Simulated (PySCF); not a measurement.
# LiBr (SMILES [Li][Br]) at BHLYP/aug-cc-pVTZ

What is the vertical ionisation energy of LiBr at BHLYP/aug-cc-pVTZ? Input form: a Python script.

The results are computed with PySCF 2.14.0.

3 further runs of the same task are left out: 3 set aside as unsound or not needed.

**Experimental background.**

**Q: How long is the bond?**
A: The equilibrium Li–Br distance in the gas-phase molecule is $2.17$ Å, a compiled value [4]. The rotational constant of the $X\,^1\Sigma^+$ ground state, compiled from molecular spectroscopy, is $B_e = 0.5554\ \mathrm{cm^{-1}}$ [6]. The two agree if the lithium is $^7\mathrm{Li}$; with $^6\mathrm{Li}$ the constant would be about 15% larger at the same distance.

**Q: What is the vibrational frequency?**
A: The compiled harmonic constant of the ground state is $\omega_e = 563.2\ \mathrm{cm^{-1}}$ [6]. Another reference work gives $563\ \mathrm{cm^{-1}}$ as the fundamental [1]. That label is doubtful, because anharmonicity puts the fundamental several $\mathrm{cm^{-1}}$ below $\omega_e$. A calculated harmonic frequency is best set beside the first value.

**Q: How strong is the bond?**
A: Reference works give a dissociation energy $D_e$ of $423\ \mathrm{kJ/mol}$, to neutral atoms rather than ions [1], a diatomic bond strength of $418\ \mathrm{kJ/mol}$ [2], and an experimental bond energy of $101\ \mathrm{kcal/mol}$ [3]. In common units these span about $5\ \mathrm{kJ/mol}$, so they suit a general comparison better than a fine test.

**Q: How large is the dipole moment?**
A: Compiled gas-phase values are $7.23$ D [4], $7.27$ D [5] and $24.26 \times 10^{-30}\ \mathrm{C\,m}$ [1]. The last equals the second after conversion, and the whole spread is below 1%.

**Q: What is known of the field gradient at bromine?**
A: The $^{79}\mathrm{Br}$ quadrupole coupling has a magnitude of $37.2\ \mathrm{MHz}$ in a compilation from 1955 [7]. This is an old value, and it does not fix the sign of the gradient.

Sources

[1] a printed reference work, on ionic bonding in gas-phase alkali halide molecules
[2] a printed reference work, on melting points, boiling points and bond dissociation energies
[3] a printed reference work, on polar covalence and bond energies of gaseous halides
[4] a printed reference work, on thermodynamic properties and molecular dipole moments tables
[5] a printed reference work, on bond lengths and dipole moments of small molecules
[6] a printed reference work, on spectroscopic constants of diatomic molecules
[7] a printed reference work, on nuclear quadrupole coupling in diatomic halides

The runs below aren't set against these values.

### Step 1. The system as given

LiBr: 2 atoms, total charge 0, spin state singlet. As SMILES, `[Li][Br]`. Geometry: relaxed at PBE0-D4/def2-TZVP.

Bond lengths: Li1–Br2 2.172 Å.

### Step 2. A single-point energy at BHLYP/aug-cc-pVTZ

File job.py:

```python
from pyscf import gto, dft

mol = gto.M(
    atom='''
Li    -1.720218     0.524777    -0.899699
Br     1.775776    -0.638538     0.907258
''',
    max_memory=1860,
    unit='bohr',
    basis='aug-cc-pvtz',
    verbose=4,
    spin=0,
)

calc0 = dft.RKS(mol)
calc0.xc = 'bhandhlyp'
calc0.grids.level = 5
calc0.conv_tol = 1e-10
calc0.kernel()
if not calc0.converged:
    calc0 = calc0.newton().run(calc0.mo_coeff, calc0.mo_occ)

etot = calc0.e_tot
print('E(%s) = %.9f' % ('BHLYP', etot))
```

Run with:

```console
$ OMP_NUM_THREADS=1 python job.py
```

Standard output:

```text
PySCF version 2.14.0

[INPUT] num. atoms = 2
[INPUT] num. electrons = 38
[INPUT] charge = 0
[INPUT] spin (= nelec alpha-beta = 2S) = 0
[INPUT] symmetry False subgroup None
[INPUT] Mole.unit = bohr
[INPUT] Symbol           X                Y                Z      unit          X                Y                Z       unit  Magmom
[INPUT]  1 Li    -0.910300163414   0.277700029215  -0.476100207488 AA   -1.720218000000   0.524777000000  -0.899699000000 Bohr   0.0
[INPUT]  2 Br     0.939700190899  -0.337899757906   0.480100258025 AA    1.775776000000  -0.638538000000   0.907258000000 Bohr   0.0

nuclear repulsion = 25.5866537291309
number of shells = 27
number of NR pGTOs = 186
number of NR cGTOs = 105
basis = aug-cc-pvtz
ecp = {}

******** <class 'pyscf.dft.rks.RKS'> ********
method = RKS
initial guess = minao
damping factor = 0
level_shift factor = 0
DIIS = <class 'pyscf.scf.diis.CDIIS'>
diis_start_cycle = 1
diis_space = 8
diis_damp = 0
SCF conv_tol = 1e-10
SCF conv_tol_grad = None
SCF max_cycles = 50
direct_scf = True
direct_scf_tol = 1e-13
XC library pyscf.dft.libxc version 7.0.0
    S. Lehtola, C. Steigemann, M. J.T. Oliveira, and M. A.L. Marques.,  SoftwareX 7, 1–5 (2018)
XC functionals = bhandhlyp
    Defined through Gaussian implementation.
radial grids:
    Treutler-Ahlrichs [JCP 102, 346 (1995); DOI:10.1063/1.469408] (M4) radial grids

becke partition: Becke, JCP 88, 2547 (1988); DOI:10.1063/1.454033
pruning grids: <function nwchem_prune>
grids dens level: 5
symmetrized grids: False
atomic radii adjust function: <function treutler_atomic_radii_adjust>
small_rho_cutoff = 0
Set gradient conv threshold to 1e-05
Initial guess from minao.
tot grids = 86312
init E= -2580.64775483727
  HOMO = -0.378496434457024  LUMO = -0.0747975714679496  gap/eV = 8.26407
cycle= 1 E= -2581.77352468479  delta_E= -1.13  |g|= 0.219  |ddm|=  1.4
  HOMO = -0.237753383685514  LUMO = -0.0517517121338251  gap/eV = 5.06136
cycle= 2 E= -2581.78685704092  delta_E= -0.0133  |g|= 0.174  |ddm|= 0.61
  HOMO = -0.286513430521241  LUMO = -0.0466193410494409  gap/eV = 6.52785
cycle= 3 E= -2581.79493646226  delta_E= -0.00808  |g|= 0.0321  |ddm|= 0.185
  HOMO = -0.289772206653458  LUMO = -0.0458457492536946  gap/eV = 6.63758
cycle= 4 E= -2581.79501282292  delta_E= -7.64e-05  |g|= 0.00158  |ddm|= 0.0244
  HOMO = -0.29011349217999  LUMO = -0.045280443581607  gap/eV = 6.66225
cycle= 5 E= -2581.79501575004  delta_E= -2.93e-06  |g|= 0.000324  |ddm|= 0.00611
  HOMO = -0.290099019071066  LUMO = -0.0452971319240074  gap/eV = 6.66140
cycle= 6 E= -2581.79501591351  delta_E= -1.63e-07  |g|= 0.000162  |ddm|= 0.00133
  HOMO = -0.290084664835581  LUMO = -0.0452810570006124  gap/eV = 6.66145
cycle= 7 E= -2581.79501592558  delta_E= -1.21e-08  |g|= 1.97e-05  |ddm|= 0.000278
  HOMO = -0.290080998630644  LUMO = -0.0452813312378524  gap/eV = 6.66134
cycle= 8 E= -2581.79501592606  delta_E= -4.82e-10  |g|= 1.66e-06  |ddm|= 5.74e-05
  HOMO = -0.290081036700226  LUMO = -0.0452816986612623  gap/eV = 6.66133
cycle= 9 E= -2581.79501592606  delta_E= 1.82e-12  |g|= 1.48e-07  |ddm|= 5.62e-06
  HOMO = -0.290081038385228  LUMO = -0.0452816945363494  gap/eV = 6.66133
Extra cycle  E= -2581.79501592607  delta_E= -1.18e-11  |g|= 4.46e-08  |ddm|= 3.62e-07
converged SCF energy = -2581.79501592607
E(BHLYP) = -2581.795015926
```

Wall time 7.2 s (1 thread of Intel Xeon Platinum 8488C (Sapphire Rapids), shared host); peak memory 0.51 GiB.

### Step 3. The doublet cation at the same level

File input.py:

```python
from pyscf import gto, dft

mol = gto.M(
    atom='''
Li  -0.910300   0.277700  -0.476100
Br   0.939700  -0.337900   0.480100
''',
    spin=1,
    basis='aug-cc-pvtz',
    max_memory=1860,
    charge=1,
    verbose=4,
)

mf = dft.UKS(mol, xc='bhandhlyp')
mf.conv_tol = 1e-10
mf.grids.level = 5
mf.kernel()
if not mf.converged:
    mf = mf.newton().run(mf.mo_coeff, mf.mo_occ)

energy = mf.e_tot
print('E = %.10f Eh' % energy)
```

Run with:

```console
$ OMP_NUM_THREADS=1 python input.py
```

Standard output:

```text
PySCF version 2.14.0

[INPUT] num. atoms = 2
[INPUT] num. electrons = 37
[INPUT] charge = 1
[INPUT] spin (= nelec alpha-beta = 2S) = 1
[INPUT] symmetry False subgroup None
[INPUT] Mole.unit = angstrom
[INPUT] Symbol           X                Y                Z      unit          X                Y                Z       unit  Magmom
[INPUT]  1 Li    -0.910300000000   0.277700000000  -0.476100000000 AA   -1.720217691192   0.524776944792  -0.899698607905 Bohr   0.0
[INPUT]  2 Br     0.939700000000  -0.337900000000   0.480100000000 AA    1.775775639254  -0.638538457491   0.907257512404 Bohr   0.0

nuclear repulsion = 25.5866589896892
number of shells = 27
number of NR pGTOs = 186
number of NR cGTOs = 105
basis = aug-cc-pvtz
ecp = {}

******** <class 'pyscf.dft.uks.UKS'> ********
method = UKS
initial guess = minao
damping factor = 0
level_shift factor = 0
DIIS = <class 'pyscf.scf.diis.CDIIS'>
diis_start_cycle = 1
diis_space = 8
diis_damp = 0
SCF conv_tol = 1e-10
SCF conv_tol_grad = None
SCF max_cycles = 50
direct_scf = True
direct_scf_tol = 1e-13
number electrons alpha = 19  beta = 18
XC library pyscf.dft.libxc version 7.0.0
    S. Lehtola, C. Steigemann, M. J.T. Oliveira, and M. A.L. Marques.,  SoftwareX 7, 1–5 (2018)
XC functionals = bhandhlyp
    Defined through Gaussian implementation.
radial grids:
    Treutler-Ahlrichs [JCP 102, 346 (1995); DOI:10.1063/1.469408] (M4) radial grids

becke partition: Becke, JCP 88, 2547 (1988); DOI:10.1063/1.454033
pruning grids: <function nwchem_prune>
grids dens level: 5
symmetrized grids: False
atomic radii adjust function: <function treutler_atomic_radii_adjust>
small_rho_cutoff = 0
Set gradient conv threshold to 1e-05
tot grids = 86312
init E= -2580.64775493997
[... the frontier-level lines of each cycle are left out ...]


cycle= 1 E= -2581.43817788183  delta_E= -0.79  |g|= 0.166  |ddm|= 1.08
cycle= 2 E= -2581.44979323165  delta_E= -0.0116  |g|= 0.102  |ddm|= 0.19
cycle= 3 E= -2581.45201260815  delta_E= -0.00222  |g|= 0.0101  |ddm|= 0.0638
cycle= 4 E= -2581.45208742315  delta_E= -7.48e-05  |g|= 0.00241  |ddm|= 0.0172
cycle= 5 E= -2581.45209119663  delta_E= -3.77e-06  |g|= 0.000552  |ddm|= 0.00255
cycle= 6 E= -2581.45209141078  delta_E= -2.14e-07  |g|= 0.000132  |ddm|= 0.000594
cycle= 7 E= -2581.45209142233  delta_E= -1.16e-08  |g|= 2.05e-05  |ddm|= 0.000179
cycle= 8 E= -2581.45209142272  delta_E= -3.81e-10  |g|= 3.01e-06  |ddm|= 3.28e-05
cycle= 9 E= -2581.45209142273  delta_E= -1.18e-11  |g|= 3.46e-07  |ddm|= 7.01e-06
Extra cycle  E= -2581.45209142273  delta_E= -5.46e-12  |g|= 1.29e-07  |ddm|= 6.84e-07
converged SCF energy = -2581.45209142273  <S^2> = 0.75379482  2S+1 = 2.0037912
E = -2581.4520914227 Eh
```

It took 10 s on 1 thread of Intel Xeon Platinum 8488C (Sapphire Rapids), shared host; peak memory 0.53 GiB.

### Step 4. Summary of results

At BHLYP/aug-cc-pVTZ:

```
                                          quantity           value
                        singlet LiBr: total energy  -2581.79502 Eh
                       singlet LiBr: dipole moment          7.23 D
                         singlet LiBr: HOMO energy        -7.89 eV
                         singlet LiBr: LUMO energy        -1.23 eV
                       singlet LiBr: HOMO–LUMO gap         6.66 eV
                      doublet cation: total energy  -2581.45209 Eh
doublet cation: HOMO energy (highest over α and β)       -16.14 eV
 doublet cation: LUMO energy (lowest over α and β)       -10.91 eV
                              doublet cation: ⟨S²⟩           0.754
vertical ionisation energy (to the doublet cation)        9.331 eV
```

Removing an electron at fixed nuclei costs 9.33 eV (900 kJ/mol). The negative HOMO energy of the first species, 7.89 eV, lies 1.44 eV below that difference.
